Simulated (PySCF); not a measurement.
# H4Si: levels of theory, part 2 of 3

Aim: for H4Si, compare levels of theory; the runs are relaxation and vibrations and intensities.

PySCF 2.14.0; relaxation, b3lyp, aug-cc-pvtz, and further levels as typed in the inputs. Earlier steps stand in the parts before.

## 3. Vibrations and intensities: vibrations and intensities, b3lyp, aug-cc-pvtz

It takes the final geometry of step 2.

Contents of run.py:

```python
from pyscf import gto, dft
from pyscf.hessian import thermo
import numpy as np
mol = gto.M(atom="mol.xyz", basis="aug-cc-pvtz", verbose=4)
mf = dft.RKS(mol, xc="b3lyp").density_fit().run(conv_tol=1e-9)
mol.verbose = 0; x = mol.atom_coords(); n = x.size; h = np.zeros((n, n + 3))
def point(d):  # for finite differences of the forces
    m = mol.set_geom_(x + d.reshape(-1, 3), unit="Bohr", inplace=False); s = dft.RKS(m, xc="b3lyp").density_fit()
    s.grids.level = 4
    s.run(mf.make_rdm1(), conv_tol=1e-10); g = s.nuc_grad_method(); g.grid_response = True
    return np.append(g.kernel(), s.dip_moment(unit="AU", verbose=0))
for k in range(n): d = np.zeros(n); d[k] = 0.01; h[k] = (point(d) - point(-d)) / 0.02
H = (h[:, :n] + h[:, :n].T) / 2
f = thermo.harmonic_analysis(mol, H.reshape(mol.natm, 3, mol.natm, 3).transpose(0, 2, 1, 3))
print("harmonic vibrations: frequency (1/cm), infrared intensity (km/mol)")
for w, q in zip(f["freq_wavenumber"], f["norm_mode"]): t = q.ravel() @ h[:, n:]; print(f"  {w.real - w.imag:9.2f} {974.88 * t @ t:9.2f}")
```

The run is started by

```sh
> python run.py
```

Output:

```text
[INPUT] num. atoms = 5
[INPUT] num. electrons = 18
[INPUT] charge = 0
[INPUT] spin (= nelec alpha-beta = 2S) = 0
[INPUT] symmetry False subgroup None
[INPUT] Mole.unit = angstrom
[INPUT] Symbol           X                Y                Z      unit          X                Y                Z       unit  Magmom
[INPUT]  1 Si     0.000000000000   0.000000000000   0.000000000000 AA    0.000000000000   0.000000000000   0.000000000000 Bohr   0.0
[INPUT]  2 H      0.855934700000   0.855934700000   0.855934700000 AA    1.617482163512   1.617482163512   1.617482163512 Bohr   0.0
[INPUT]  3 H     -0.855934700000  -0.855934700000   0.855934700000 AA   -1.617482163512  -1.617482163512   1.617482163512 Bohr   0.0
[INPUT]  4 H     -0.855934700000   0.855934700000  -0.855934700000 AA   -1.617482163512   1.617482163512  -1.617482163512 Bohr   0.0
[INPUT]  5 H      0.855934700000  -0.855934700000  -0.855934700000 AA    1.617482163512  -1.617482163512  -1.617482163512 Bohr   0.0

nuclear repulsion = 21.30034951568
number of shells = 49
number of NR pGTOs = 175
number of NR cGTOs = 142
basis = aug-cc-pvtz
ecp = {}

******** <class 'pyscf.df.df_jk.DFRKS'> ********
method = DFRKS
initial guess = minao
damping factor = 0
level_shift factor = 0
DIIS = <class 'pyscf.scf.diis.CDIIS'>
diis_start_cycle = 1
diis_space = 8
diis_damp = 0
SCF conv_tol = 1e-09
SCF conv_tol_grad = None
SCF max_cycles = 50
direct_scf = False
XC library pyscf.dft.libxc version 7.0.0
    S. Lehtola, C. Steigemann, M. J.T. Oliveira, and M. A.L. Marques.,  SoftwareX 7, 1–5 (2018)
XC functionals = b3lyp
    P. J. Stephens, F. J. Devlin, C. F. Chabalowski, and M. J. Frisch.,  J. Phys. Chem. 98, 11623 (1994)
radial grids:
    Treutler-Ahlrichs [JCP 102, 346 (1995); DOI:10.1063/1.469408] (M4) radial grids

becke partition: Becke, JCP 88, 2547 (1988); DOI:10.1063/1.454033
pruning grids: <function nwchem_prune at 0x7b4c4bf7b1a0>
grids dens level: 3
symmetrized grids: False
atomic radii adjust function: <function treutler_atomic_radii_adjust at 0x7b4c4bfac180>
small_rho_cutoff = 0
Set gradient conv threshold to 3.16228e-05
Initial guess from minao.
tot grids = 58416
******** <class 'pyscf.df.df.DF'> ********
auxbasis = aug-cc-pvtz-jkfit
init E= -291.642608551247
  HOMO = -0.37270249656328  LUMO = -0.0204724493334663  gap/eV = 9.58467
cycle= 1 E= -291.916427956214  delta_E= -0.274  |g|= 0.113  |ddm|= 2.14
  HOMO = -0.34983219007522  LUMO = -0.00848836902705052  gap/eV = 9.28844
cycle= 2 E= -291.918526721999  delta_E= -0.0021  |g|= 0.0372  |ddm|= 0.324
  HOMO = -0.35407583135525  LUMO = -0.00943053828308393  gap/eV = 9.37828
cycle= 3 E= -291.918667733444  delta_E= -0.000141  |g|= 0.00668  |ddm|= 0.11
  HOMO = -0.355735833108736  LUMO = -0.0098054786092856  gap/eV = 9.41324
cycle= 4 E= -291.918674649818  delta_E= -6.92e-06  |g|= 0.00157  |ddm|= 0.0143
  HOMO = -0.355209057551706  LUMO = -0.00968137810094127  gap/eV = 9.40229
cycle= 5 E= -291.918675560344  delta_E= -9.11e-07  |g|= 0.000183  |ddm|= 0.00195
  HOMO = -0.355207877508383  LUMO = -0.00968085992092327  gap/eV = 9.40227
cycle= 6 E= -291.918675570766  delta_E= -1.04e-08  |g|= 3.48e-06  |ddm|= 0.000226
  HOMO = -0.355207750348912  LUMO = -0.00968091303034946  gap/eV = 9.40226
cycle= 7 E= -291.918675570775  delta_E= -8.64e-12  |g|= 1.33e-07  |ddm|= 4.19e-05
  HOMO = -0.35520774549636  LUMO = -0.00968091853194153  gap/eV = 9.40226
Extra cycle  E= -291.918675570774  delta_E= 5.12e-13  |g|= 4.79e-08  |ddm|= 8.07e-07
converged SCF energy = -291.918675570774
harmonic vibrations: frequency (1/cm), infrared intensity (km/mol)
     916.76    130.56
     916.76    130.56
     916.76    130.56
     977.25      0.00
     977.25      0.00
    2230.69      0.00
    2238.83    114.27
    2238.83    114.27
    2238.83    114.27
```

Run time: 91 s. Hardware: 2 threads of Intel Xeon 6975P-C (Granite Rapids), shared host.

Harmonic frequencies from the force constants, with isotope-averaged masses (PySCF's default) and rigid motions projected out (i: imaginary):

| mode | cm⁻¹ | IR (km/mol) |
| --- | --- | --- |
| 1 | 917 | 130.6 |
| 2 | 917 | 130.6 |
| 3 | 917 | 130.6 |
| 4 | 977 | 0.0 |
| 5 | 977 | 0.0 |
| 6 | 2231 | 0.0 |
| 7 | 2239 | 114.3 |
| 8 | 2239 | 114.3 |
| 9 | 2239 | 114.3 |

## 4. Relaxation: relaxation, pbe0, aug-cc-pvtz

Contents of run.py:

```python
from pyscf import gto, dft
from pyscf.geomopt.geometric_solver import optimize
mol = gto.M(atom="mol.xyz", basis="aug-cc-pvtz", verbose=4)
mf = dft.RKS(mol, xc="pbe0").density_fit().run(conv_tol=1e-9)
m = optimize(mf, maxsteps=60)
print("optimised structure (A):")
for k in range(m.natm): print(m.atom_symbol(k), *(f"{x:.8f}" for x in m.atom_coords(unit="A")[k]))
```

The run is started by

```sh
> python run.py
```

Output:

```text
[INPUT] num. atoms = 5
[INPUT] num. electrons = 18
[INPUT] charge = 0
[INPUT] spin (= nelec alpha-beta = 2S) = 0
[INPUT] symmetry False subgroup None
[INPUT] Mole.unit = angstrom
[INPUT] Symbol           X                Y                Z      unit          X                Y                Z       unit  Magmom
[INPUT]  1 Si     0.000000000000   0.000000000000   0.000000000000 AA    0.000000000000   0.000000000000   0.000000000000 Bohr   0.0
[INPUT]  2 H      0.855000000000   0.855000000000   0.855000000000 AA    1.615715836503   1.615715836503   1.615715836503 Bohr   0.0
[INPUT]  3 H     -0.855000000000  -0.855000000000   0.855000000000 AA   -1.615715836503  -1.615715836503   1.615715836503 Bohr   0.0
[INPUT]  4 H     -0.855000000000   0.855000000000  -0.855000000000 AA   -1.615715836503   1.615715836503  -1.615715836503 Bohr   0.0
[INPUT]  5 H      0.855000000000  -0.855000000000  -0.855000000000 AA    1.615715836503  -1.615715836503  -1.615715836503 Bohr   0.0

nuclear repulsion = 21.3236354065482
number of shells = 49
number of NR pGTOs = 175
number of NR cGTOs = 142
basis = aug-cc-pvtz
ecp = {}

******** <class 'pyscf.df.df_jk.DFRKS'> ********
method = DFRKS
initial guess = minao
damping factor = 0
level_shift factor = 0
DIIS = <class 'pyscf.scf.diis.CDIIS'>
diis_start_cycle = 1
diis_space = 8
diis_damp = 0
SCF conv_tol = 1e-09
SCF conv_tol_grad = None
SCF max_cycles = 50
direct_scf = False
XC library pyscf.dft.libxc version 7.0.0
    S. Lehtola, C. Steigemann, M. J.T. Oliveira, and M. A.L. Marques.,  SoftwareX 7, 1–5 (2018)
XC functionals = pbe0
    C. Adamo and V. Barone.,  J. Chem. Phys. 110, 6158 (1999)
    M. Ernzerhof and G. E. Scuseria.,  J. Chem. Phys. 110, 5029 (1999)
radial grids:
    Treutler-Ahlrichs [JCP 102, 346 (1995); DOI:10.1063/1.469408] (M4) radial grids

becke partition: Becke, JCP 88, 2547 (1988); DOI:10.1063/1.454033
pruning grids: <function nwchem_prune at 0x796aee643100>
grids dens level: 3
symmetrized grids: False
atomic radii adjust function: <function treutler_atomic_radii_adjust at 0x796aee6640e0>
small_rho_cutoff = 0
Set gradient conv threshold to 3.16228e-05
Initial guess from minao.
tot grids = 58416
******** <class 'pyscf.df.df.DF'> ********
auxbasis = aug-cc-pvtz-jkfit
init E= -291.478964743325
  HOMO = -0.375918004129914  LUMO = -0.0122643791569121  gap/eV = 9.89552
cycle= 1 E= -291.757006375974  delta_E= -0.278  |g|= 0.094  |ddm|= 1.88
  HOMO = -0.35908979327932  LUMO = 0.000219879648755139  gap/eV = 9.77731
cycle= 2 E= -291.758523521782  delta_E= -0.00152  |g|= 0.028  |ddm|= 0.164
  HOMO = -0.36180421434875  LUMO = -0.00037088342357805  gap/eV = 9.83510
cycle= 3 E= -291.758594087263  delta_E= -7.06e-05  |g|= 0.00523  |ddm|= 0.076
  HOMO = -0.363033100875548  LUMO = -0.00062204715653813  gap/eV = 9.86171
cycle= 4 E= -291.758598304412  delta_E= -4.22e-06  |g|= 0.00111  |ddm|= 0.00967
  HOMO = -0.362639382443853  LUMO = -0.000530269996772859  gap/eV = 9.85349
cycle= 5 E= -291.758598754515  delta_E= -4.5e-07  |g|= 0.000135  |ddm|= 0.00116
  HOMO = -0.36263555561859  LUMO = -0.000528998929716806  gap/eV = 9.85342
cycle= 6 E= -291.758598759945  delta_E= -5.43e-09  |g|= 4.4e-06  |ddm|= 0.000163
  HOMO = -0.362637116212607  LUMO = -0.000529694532108493  gap/eV = 9.85344
cycle= 7 E= -291.758598759957  delta_E= -1.16e-11  |g|= 2.26e-07  |ddm|= 2.69e-05
  HOMO = -0.362637126011304  LUMO = -0.000529717256370077  gap/eV = 9.85344
Extra cycle  E= -291.758598759958  delta_E= -1.14e-12  |g|= 7.88e-08  |ddm|= 4.53e-07
converged SCF energy = -291.758598759958
Create scanner for <class 'pyscf.df.grad.rks.Gradients'>
Create scanner for <class 'pyscf.df.df_jk.DFRKS'>

Geometry optimization cycle 1
Cartesian coordinates (Angstrom)
 Atom        New coordinates             dX        dY        dZ
  Si   0.000000   0.000000   0.000000    0.000000  0.000000  0.000000
   H   0.855000   0.855000   0.855000    0.000000  0.000000  0.000000
   H  -0.855000  -0.855000   0.855000    0.000000  0.000000  0.000000
   H  -0.855000   0.855000  -0.855000    0.000000  0.000000  0.000000
   H   0.855000  -0.855000  -0.855000    0.000000  0.000000  0.000000

WARN: Mole.unit (angstrom) is changed to Bohr

New geometry
   1 Si     0.000000000000   0.000000000000   0.000000000000 AA    0.000000000000   0.000000000000   0.000000000000 Bohr
   2 H      0.855000000000   0.855000000000   0.855000000000 AA    1.615715836503   1.615715836503   1.615715836503 Bohr
   3 H     -0.855000000000  -0.855000000000   0.855000000000 AA   -1.615715836503  -1.615715836503   1.615715836503 Bohr
   4 H     -0.855000000000   0.855000000000  -0.855000000000 AA   -1.615715836503   1.615715836503  -1.615715836503 Bohr
   5 H      0.855000000000  -0.855000000000  -0.855000000000 AA    1.615715836503  -1.615715836503  -1.615715836503 Bohr

******** <class 'pyscf.scf.hf.DFRKS_Scanner'> ********
method = DFRKS_Scanner
initial guess = minao
damping factor = 0
level_shift factor = 0
DIIS = <class 'pyscf.scf.diis.CDIIS'>
diis_start_cycle = 1
diis_space = 8
diis_damp = 0
SCF conv_tol = 1e-09
SCF conv_tol_grad = None
SCF max_cycles = 50
direct_scf = False
XC library pyscf.dft.libxc version 7.0.0
    S. Lehtola, C. Steigemann, M. J.T. Oliveira, and M. A.L. Marques.,  SoftwareX 7, 1–5 (2018)
XC functionals = pbe0
    C. Adamo and V. Barone.,  J. Chem. Phys. 110, 6158 (1999)
    M. Ernzerhof and G. E. Scuseria.,  J. Chem. Phys. 110, 5029 (1999)
radial grids:
    Treutler-Ahlrichs [JCP 102, 346 (1995); DOI:10.1063/1.469408] (M4) radial grids

becke partition: Becke, JCP 88, 2547 (1988); DOI:10.1063/1.454033
pruning grids: <function nwchem_prune at 0x796aee643100>
grids dens level: 3
symmetrized grids: False
atomic radii adjust function: <function treutler_atomic_radii_adjust at 0x796aee6640e0>
small_rho_cutoff = 0
Set gradient conv threshold to 3.16228e-05
tot grids = 58416
******** <class 'pyscf.df.df.DF'> ********
auxbasis = aug-cc-pvtz-jkfit
init E= -291.758598759958
  HOMO = -0.362637109092966  LUMO = -0.000529716633451471  gap/eV = 9.85344
cycle= 1 E= -291.758598759958  delta_E= -4.55e-13  |g|= 5.62e-08  |ddm|= 1.27e-07
  HOMO = -0.362637122536382  LUMO = -0.000529719996420042  gap/eV = 9.85344
Extra cycle  E= -291.758598759959  delta_E= -1.71e-13  |g|= 3.78e-08  |ddm|= 9.31e-08
converged SCF energy = -291.758598759959

******** <class 'pyscf.grad.rhf.Gradients_Scanner'> for <class 'pyscf.scf.hf.DFRKS_Scanner'> ********
unit = Eh/Bohr
grid_response = False
--------------- DFRKS_Scanner gradients ---------------
         x                y                z
0 Si     0.0000000000    -0.0000000000     0.0000000000
1 H    -0.0013172085    -0.0013172085    -0.0013172085
2 H     0.0013172085     0.0013172085    -0.0013172085
3 H     0.0013172085    -0.0013172085     0.0013172085
4 H    -0.0013172085     0.0013172085     0.0013172085
----------------------------------------------
cycle 1: E = -291.75859876  dE = -291.759  norm(grad) = 0.00456294

Geometry optimization cycle 2
Cartesian coordinates (Angstrom)
 Atom        New coordinates             dX        dY        dZ
  Si   0.000000   0.000000  -0.000000    0.000000  0.000000 -0.000000
   H   0.858931   0.858931   0.858931    0.003931  0.003931  0.003931
   H  -0.858931  -0.858931   0.858931   -0.003931 -0.003931  0.003931
   H  -0.858931   0.858931  -0.858931   -0.003931  0.003931 -0.003931
   H   0.858931  -0.858931  -0.858931    0.003931 -0.003931 -0.003931
New geometry
   1 Si     0.000000000000   0.000000000000  -0.000000000000 AA    0.000000000000   0.000000000000  -0.000000000001 Bohr
   2 H      0.858931293692   0.858931293692   0.858931293691 AA    1.623144904896   1.623144904897   1.623144904895 Bohr
   3 H     -0.858931293692  -0.858931293692   0.858931293692 AA   -1.623144904896  -1.623144904895   1.623144904895 Bohr
   4 H     -0.858931293692   0.858931293692  -0.858931293692 AA   -1.623144904896   1.623144904896  -1.623144904896 Bohr
   5 H      0.858931293692  -0.858931293692  -0.858931293692 AA    1.623144904896  -1.623144904896  -1.623144904896 Bohr

******** <class 'pyscf.scf.hf.DFRKS_Scanner'> ********
method = DFRKS_Scanner
initial guess = minao
damping factor = 0
level_shift factor = 0
DIIS = <class 'pyscf.scf.diis.CDIIS'>
diis_start_cycle = 1
diis_space = 8
diis_damp = 0
SCF conv_tol = 1e-09
SCF conv_tol_grad = None
SCF max_cycles = 50
direct_scf = False
XC library pyscf.dft.libxc version 7.0.0
    S. Lehtola, C. Steigemann, M. J.T. Oliveira, and M. A.L. Marques.,  SoftwareX 7, 1–5 (2018)
XC functionals = pbe0
    C. Adamo and V. Barone.,  J. Chem. Phys. 110, 6158 (1999)
    M. Ernzerhof and G. E. Scuseria.,  J. Chem. Phys. 110, 5029 (1999)
radial grids:
    Treutler-Ahlrichs [JCP 102, 346 (1995); DOI:10.1063/1.469408] (M4) radial grids

becke partition: Becke, JCP 88, 2547 (1988); DOI:10.1063/1.454033
pruning grids: <function nwchem_prune at 0x796aee643100>
grids dens level: 3
symmetrized grids: False
atomic radii adjust function: <function treutler_atomic_radii_adjust at 0x796aee6640e0>
small_rho_cutoff = 0
Set gradient conv threshold to 3.16228e-05
tot grids = 58416
******** <class 'pyscf.df.df.DF'> ********
auxbasis = aug-cc-pvtz-jkfit
init E= -291.751942345848
  HOMO = -0.366328001698012  LUMO = -0.0032415710756819  gap/eV = 9.88009
cycle= 1 E= -291.758644546092  delta_E= -0.0067  |g|= 0.00415  |ddm|= 0.0711
  HOMO = -0.361252563465806  LUMO = -0.000685971493126658  gap/eV = 9.81152
cycle= 2 E= -291.75865033431  delta_E= -5.79e-06  |g|= 0.00239  |ddm|= 0.00931
  HOMO = -0.361999844724674  LUMO = -0.000874431915905305  gap/eV = 9.82672
cycle= 3 E= -291.758652419998  delta_E= -2.09e-06  |g|= 0.000459  |ddm|= 0.00293
  HOMO = -0.362035978688971  LUMO = -0.000891083795552916  gap/eV = 9.82725
cycle= 4 E= -291.758652440984  delta_E= -2.1e-08  |g|= 2.2e-05  |ddm|= 0.000768
  HOMO = -0.362051548454073  LUMO = -0.000898320128424501  gap/eV = 9.82748
cycle= 5 E= -291.758652441107  delta_E= -1.24e-10  |g|= 2.8e-06  |ddm|= 5.22e-05
  HOMO = -0.362051651174616  LUMO = -0.00089874265895773  gap/eV = 9.82747
Extra cycle  E= -291.758652441113  delta_E= -5.12e-12  |g|= 1.6e-06  |ddm|= 6.79e-06
converged SCF energy = -291.758652441113

******** <class 'pyscf.grad.rhf.Gradients_Scanner'> for <class 'pyscf.scf.hf.DFRKS_Scanner'> ********
unit = Eh/Bohr
grid_response = False
--------------- DFRKS_Scanner gradients ---------------
         x                y                z
0 Si    -0.0000000000    -0.0000000000    -0.0000000000
1 H     0.0001073680     0.0001073680     0.0001073680
2 H    -0.0001073680    -0.0001073680     0.0001073680
3 H    -0.0001073680     0.0001073680    -0.0001073680
4 H     0.0001073680    -0.0001073680    -0.0001073680
----------------------------------------------
cycle 2: E = -291.758652441  dE = -5.36812e-05  norm(grad) = 0.000371934

Geometry optimization cycle 3
Cartesian coordinates (Angstrom)
 Atom        New coordinates             dX        dY        dZ
  Si  -0.000000   0.000000   0.000000   -0.000000  0.000000  0.000000
   H   0.858635   0.858635   0.858635   -0.000296 -0.000296 -0.000296
   H  -0.858635  -0.858635   0.858635    0.000296  0.000296 -0.000296
   H  -0.858635   0.858635  -0.858635    0.000296 -0.000296  0.000296
   H   0.858635  -0.858635  -0.858635   -0.000296  0.000296  0.000296
New geometry
   1 Si    -0.000000000000   0.000000000001   0.000000000000 AA   -0.000000000000   0.000000000001   0.000000000000 Bohr
   2 H      0.858634998555   0.858634998556   0.858634998555 AA    1.622584988235   1.622584988236   1.622584988235 Bohr
   3 H     -0.858634998555  -0.858634998554   0.858634998555 AA   -1.622584988235  -1.622584988233   1.622584988236 Bohr
   4 H     -0.858634998555   0.858634998555  -0.858634998555 AA   -1.622584988235   1.622584988236  -1.622584988235 Bohr
   5 H      0.858634998555  -0.858634998555  -0.858634998554 AA    1.622584988234  -1.622584988234  -1.622584988234 Bohr

******** <class 'pyscf.scf.hf.DFRKS_Scanner'> ********
method = DFRKS_Scanner
initial guess = minao
damping factor = 0
level_shift factor = 0
DIIS = <class 'pyscf.scf.diis.CDIIS'>
diis_start_cycle = 1
diis_space = 8
diis_damp = 0
SCF conv_tol = 1e-09
SCF conv_tol_grad = None
SCF max_cycles = 50
direct_scf = False
XC library pyscf.dft.libxc version 7.0.0
    S. Lehtola, C. Steigemann, M. J.T. Oliveira, and M. A.L. Marques.,  SoftwareX 7, 1–5 (2018)
XC functionals = pbe0
    C. Adamo and V. Barone.,  J. Chem. Phys. 110, 6158 (1999)
    M. Ernzerhof and G. E. Scuseria.,  J. Chem. Phys. 110, 5029 (1999)
radial grids:
    Treutler-Ahlrichs [JCP 102, 346 (1995); DOI:10.1063/1.469408] (M4) radial grids

becke partition: Becke, JCP 88, 2547 (1988); DOI:10.1063/1.454033
pruning grids: <function nwchem_prune at 0x796aee643100>
grids dens level: 3
symmetrized grids: False
atomic radii adjust function: <function treutler_atomic_radii_adjust at 0x796aee6640e0>
small_rho_cutoff = 0
Set gradient conv threshold to 3.16228e-05
tot grids = 58416
******** <class 'pyscf.df.df.DF'> ********
auxbasis = aug-cc-pvtz-jkfit
init E= -291.759143999062
  HOMO = -0.361779665681268  LUMO = -0.000697597391489779  gap/eV = 9.82554
cycle= 1 E= -291.758652758925  delta_E= 0.000491  |g|= 0.000307  |ddm|= 0.0052
  HOMO = -0.362154696125544  LUMO = -0.000886157668162468  gap/eV = 9.83062
cycle= 2 E= -291.758652790543  delta_E= -3.16e-08  |g|= 0.000176  |ddm|= 0.00069
  HOMO = -0.362099405446949  LUMO = -0.000872196242580614  gap/eV = 9.82949
cycle= 3 E= -291.758652801869  delta_E= -1.13e-08  |g|= 3.41e-05  |ddm|= 0.000218
  HOMO = -0.362096792643431  LUMO = -0.000870975201429758  gap/eV = 9.82946
cycle= 4 E= -291.758652801985  delta_E= -1.15e-10  |g|= 1.65e-06  |ddm|= 5.68e-05
  HOMO = -0.362095469042422  LUMO = -0.000870393204907671  gap/eV = 9.82943
Extra cycle  E= -291.758652801984  delta_E= 5.68e-13  |g|= 6.55e-07  |ddm|= 4.41e-06
converged SCF energy = -291.758652801984

******** <class 'pyscf.grad.rhf.Gradients_Scanner'> for <class 'pyscf.scf.hf.DFRKS_Scanner'> ********
unit = Eh/Bohr
grid_response = False
--------------- DFRKS_Scanner gradients ---------------
         x                y                z
0 Si    -0.0000000000     0.0000000000    -0.0000000000
1 H     0.0000015352     0.0000015352     0.0000015352
2 H    -0.0000015352    -0.0000015352     0.0000015352
3 H    -0.0000015352     0.0000015352    -0.0000015352
4 H     0.0000015352    -0.0000015352    -0.0000015352
----------------------------------------------
cycle 3: E = -291.758652802  dE = -3.60872e-07  norm(grad) = 5.31819e-06
optimised structure (A):
Si -0.00000000 0.00000000 0.00000000
H 0.85863500 0.85863500 0.85863500
H -0.85863500 -0.85863500 0.85863500
H -0.85863500 0.85863500 -0.85863500
H 0.85863500 -0.85863500 -0.85863500
```

Run time: 8.2 s. Hardware: 2 threads of Intel Xeon 6975P-C (Granite Rapids), shared host.

(Continued in part 3 of 3.)
